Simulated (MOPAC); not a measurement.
# C4H8 (isobutene) at PM6-DH2

Aim: the vertical ionisation energy of C4H8 (isobutene) at PM6-DH2, from 2 runs. 

The calculation is run with MOPAC 23.2.5.

7 further runs of the same task are left out: 7 set aside as unsound or not needed.

**What is known from experiment.**

Isobutene, C₄H₈: measured properties of the free molecule

Millimetre and submillimetre absorption spectroscopy of low-pressure gas at room temperature gives the rotational constants of the main isotopologue in its ground vibrational state: A = 9133.36452 ± 0.00012 MHz, B = 8381.87456 ± 0.00012 MHz and C = 4615.97690 ± 0.00011 MHz [1]. These constants include zero-point vibrational averaging, whose effect far exceeds the quoted uncertainties; constants computed from an equilibrium geometry would normally be slightly larger.

Gas-phase infrared spectroscopy, quoted from earlier work, places the A₁ fundamental ν₄ at 1661.1 cm⁻¹ [1]. For ν₁₉ (B₁) and ν₂₂ (B₂), the middle of three band features lies at 889.7 and 3086.0 cm⁻¹ respectively [1]. The B₁ and B₂ labels exchange if the molecular axes are chosen differently. All three are anharmonic fundamentals; for the C–H stretch ν₂₂, the harmonic frequency is higher by roughly 100 cm⁻¹ or more.

Two kinds of spectroscopy give the barrier to methyl internal rotation, both quoted from earlier work. Torsional vibrations in the gas phase lead to an effective barrier of 728 ± 3 cm⁻¹, or about 2.1 kcal/mol, while a microwave study gives 2.21 kcal/mol; the source regards the two as similar, and reports a higher barrier from the solid [1]. The gas-phase difference may come from the models used to extract the barrier. An old compiled value is 9.2 kJ/mol [7], close to the microwave result.

Compiled thermochemical data give an ideal-gas formation enthalpy of −17.9 kJ/mol at 298 K [2]. An older compilation has −3.343 kcal/mol [3], less negative than the modern value of about −4.0 kcal/mol. The compiled enthalpy of combustion to liquid water, −647.2 kcal/mol [8], is also old, and about 2 kcal/mol too large in magnitude.

Other compiled values are a first ionisation energy of 9.23 eV [4], a dipole moment of 0.5 debye [5] and, from proton NMR, a shift of 4.6 ppm for the olefinic =CH₂ protons [6]. They serve as general checks rather than fine tests.

Sources

[1] "Millimetre and submillimetre spectroscopy of isobutene and its detection in the molecular cloud G+0.693" (2023, arXiv:2309.17236)
[2] a printed reference work, on hydrocarbon photochemistry in outer planet atmospheres
[3] a printed reference work, on heats and free energies of formation of compounds
[4] a printed reference work, on ionisation energies of atoms and small molecules
[5] a printed reference work, on calculated versus experimental dipole moments of hydrocarbons
[6] a printed reference work, on proton NMR chemical shifts of organic compounds
[7] a printed reference work, on rotational constants, vibrational frequencies and rotation barriers of molecules
[8] a printed reference work, on heats of combustion of organic compounds

The runs below aren't set against these values.

## 1. The structure to begin with

C4H8: 12 atoms, total charge 0, spin state singlet. As SMILES, `C=C(C)C`. The shape was relaxed beforehand at PM6-DH2.

Bond lengths: C1–C2 1.335 Å, C2–C3 1.499 Å, C2–C4 1.499 Å, C1–H5 1.077 Å, C1–H6 1.077 Å, C3–H7 1.098 Å, C3–H8 1.098 Å, C3–H9 1.098 Å, C4–H10 1.098 Å, C4–H11 1.098 Å, C4–H12 1.098 Å. Some angles: C1–C2–C3 122.5°, C1–C2–C4 122.5°, C3–C2–C4 115.0°, C2–C1–H5 123.7°, C2–C1–H6 123.7°, C2–C3–H7 111.2°, C2–C3–H8 112.5°, C2–C3–H9 111.3°, C2–C4–H10 111.3°, C2–C4–H11 112.5°.

## 2. The harmonic vibrations at PM6-DH2

Input file run.mop:

```
PM6-DH2 CHARGE=0 FORCE THERMO(298,398,100) THREADS=1 AUX(PRECISION=6)
frequencies of C4H8

C -0.574412 1 1.420349 1 -0.247189 1
C -0.081965 1 0.198404 1 -0.028334 1
C 0.049856 1 -0.382765 1 1.346945 1
C 0.380329 1 -0.694927 1 -1.139539 1
H -0.677598 1 1.856031 1 -1.227110 1
H -0.911691 1 2.077642 1 0.536977 1
H -0.539392 1 -1.303929 1 1.447812 1
H -0.292620 1 0.307231 1 2.128807 1
H 1.093888 1 -0.636254 1 1.574038 1
H -0.183446 1 -1.637155 1 -1.153953 1
H 0.261254 1 -0.231825 1 -2.127496 1
H 1.442331 1 -0.951319 1 -1.028491 1
```

On the command line:

```bash
mopac run.mop
```

run.out:

```text
MOPAC v23.2.5
PM6-DH2 CALCULATION RESULTS
[...]
           Empirical Formula: C4 H8  =    12 atoms
      MOLECULAR POINT GROUP   :   C2v
[...]
 DIPOLE           X         Y         Z       TOTAL
 POINT-CHG.     0.983    -0.000     0.000     0.983
 HYBRID         0.125     0.000     0.000     0.125
 SUM            1.108    -0.000     0.000     1.108
          GRADIENT NORM =   0.00932
[...]
          ZERO POINT ENERGY      61.627 KCAL/MOL
[...]
 FREQUENCY           101.53         C  4 -- H 10         +16.9% (384.3%)      2.1%
[...]
 FREQUENCY           109.89         C  3 -- H  9         +15.9% (339.2%)      1.5%
[...]
 FREQUENCY          2740.38         C  1 -- H  6         +49.2% ( 72.2%)     98.4%
[...]
 FREQUENCY          2786.53         C  3 -- H  8         +18.5% ( 41.4%)     96.2%
[...]
 FREQUENCY          2788.34         C  4 -- H 11         +15.4% ( 37.9%)     95.8%
[...]
 FREQUENCY          2803.77         C  1 -- H  5         +45.4% ( 66.5%)     95.1%
[...]
   TEMP. (K)   PARTITION FUNCTION   H.O.F.    ENTHALPY  HEAT CAPACITY ENTROPY
                                   KCAL/MOL   CAL/MOLE    CAL/K/MOL  CAL/K/MOL
 298.00  VIB.     0.1081D+02                  1769.9963    13.0895    10.6696
         ROT.     0.2297D+05                   888.2803     2.9808    22.9365
         INT.     0.2483D+06                  2658.2766    16.0703    33.6061
         TRA.     0.4063D+27                  1480.4672     4.9680    37.9931
         TOT.                       -5.512    4138.7438    21.0383    71.5992
 298.00  VIB.     0.1081D+02                  1769.9963    13.0895    10.6696
         ROT.     0.2297D+05                   888.2803     2.9808    22.9365
[...]
           FORCE CONSTANT IN CARTESIAN COORDINATES (Millidynes/A)
    ATOM   CHEMICAL       X               Y               Z
   NUMBER   SYMBOL  FORCE CONSTANT  FORCE CONSTANT  FORCE CONSTANT
      1       C       13.428202        6.688679        1.936936
      2       C       14.570467        8.630653        2.786517
      3       C        6.760581        7.299005        6.029972
      4       C        6.760605        7.298981        6.029972
      5       H        1.932421        3.059519        0.336960
      6       H        1.932511        3.059429        0.336960
      7       H        1.822785        0.670672        2.834156
      8       H        1.763721        3.113574        0.518787
      9       H        1.822959        0.670644        2.834009
     10       H        1.822796        0.670633        2.834184
[...]
 * JOB ENDED NORMALLY *
[...]
```

It took 0.12 s on 1 thread of Arm Neoverse N1, shared host.

## 3. The doublet cation: the energy at PM6-DH2

Changes to run.mop since step 2:

```diff
@@ -1,3 +1,3 @@
-PM6-DH2 CHARGE=0 FORCE THERMO(298,398,100) THREADS=1 AUX(PRECISION=6)
-frequencies of C4H8
+PM6-DH2 CHARGE=1 UHF DISP 1SCF THREADS=1 AUX(PRECISION=6)
+C4H8 energy
```

On the command line:

```bash
mopac run.mop
```

run.out (excerpt; [...] marks lines left out):

```text
MOPAC v23.2.5
PM6-DH2 CALCULATION RESULTS
[...]
           Empirical Formula: C4 H8  =    12 atoms
      MOLECULAR POINT GROUP   :   C2v
[...]
     SCF FIELD WAS ACHIEVED
[...]
                              SUM =        206.40950 KCAL/MOL = FINAL HEAT OF FORMATION
          TOTAL ENERGY            =       -589.52823 EV
          ELECTRONIC ENERGY       =      -2208.31379 EV
          CORE-CORE REPULSION     =       1618.78556 EV
          COSMO AREA              =        110.60 SQUARE ANGSTROMS
          COSMO VOLUME            =         96.28 CUBIC ANGSTROMS
          IONIZATION POTENTIAL    =         17.323937 EV
          ALPHA SOMO LUMO (EV)    =        -17.324 -6.304
          BETA  SOMO LUMO (EV)    =        -18.363 -8.773
          NO. OF ALPHA ELECTRONS  =         12
          NO. OF BETA  ELECTRONS  =         11
          MOLECULAR WEIGHT        =         56.1072         POINT GROUP:  C2v
[...]
                             CARTESIAN COORDINATES
   1    C       -0.574412000     1.420349000    -0.247189000
[...]
              NET ATOMIC CHARGES AND DIPOLE CONTRIBUTIONS
  ATOM NO.   TYPE          CHARGE      No. of ELECS.   s-Pop       p-Pop
    1          C          -0.159794        4.1598     1.17211     2.98768
    2          C           0.487408        3.5126     1.13944     2.37315
    3          C          -0.592001        4.5920     1.10153     3.49047
    4          C          -0.591998        4.5920     1.10153     3.49047
    5          H           0.215358        0.7846     0.78464
    6          H           0.215358        0.7846     0.78464
    7          H           0.247025        0.7530     0.75298
    8          H           0.219104        0.7809     0.78090
    9          H           0.246707        0.7533     0.75329
   10          H           0.246772        0.7532     0.75323
   11          H           0.219101        0.7809     0.78090
   12          H           0.246962        0.7530     0.75304
 DIPOLE           X         Y         Z       TOTAL
 POINT-CHG.    -0.286     0.706    -0.127     0.772
 HYBRID        -0.024     0.059    -0.011     0.065
 SUM           -0.309     0.765    -0.137     0.836
[...]
                    (S**2)  =    0.752539
[...]
 * JOB ENDED NORMALLY *
[...]
```

It took 0.04 s on 1 thread of Arm Neoverse N1, shared host.

## 4. What came out

At PM6-DH2:

| quantity | value |
| --- | --- |
| run 2, PM6-DH2: heat of formation | -5.5 kcal/mol |
| run 2, PM6-DH2: lowest harmonic wavenumber | 102 cm⁻¹ |
| run 2, PM6-DH2: highest harmonic wavenumber | 2804 cm⁻¹ |
| run 2, PM6-DH2: zero-point energy | 257.8 kJ/mol |
| doublet cation: total energy | -21.66476 Eh |
| doublet cation: HOMO energy (over α and β) | -17.32 eV |
| doublet cation: LUMO energy (over α and β) | -8.77 eV |
| doublet cation: dispersion energy | -1.91 kJ/mol |
| doublet cation: heat of formation | 206.4 kcal/mol |
| doublet cation: ⟨S²⟩ | 0.753 |
| vertical ionisation energy (to the doublet cation) | 9.190 eV |

In words: The vertical ionisation energy comes to 9.19 eV (212 kcal/mol). All 30 modes (run 2, PM6-DH2) are real, so the shape is a minimum at this level.
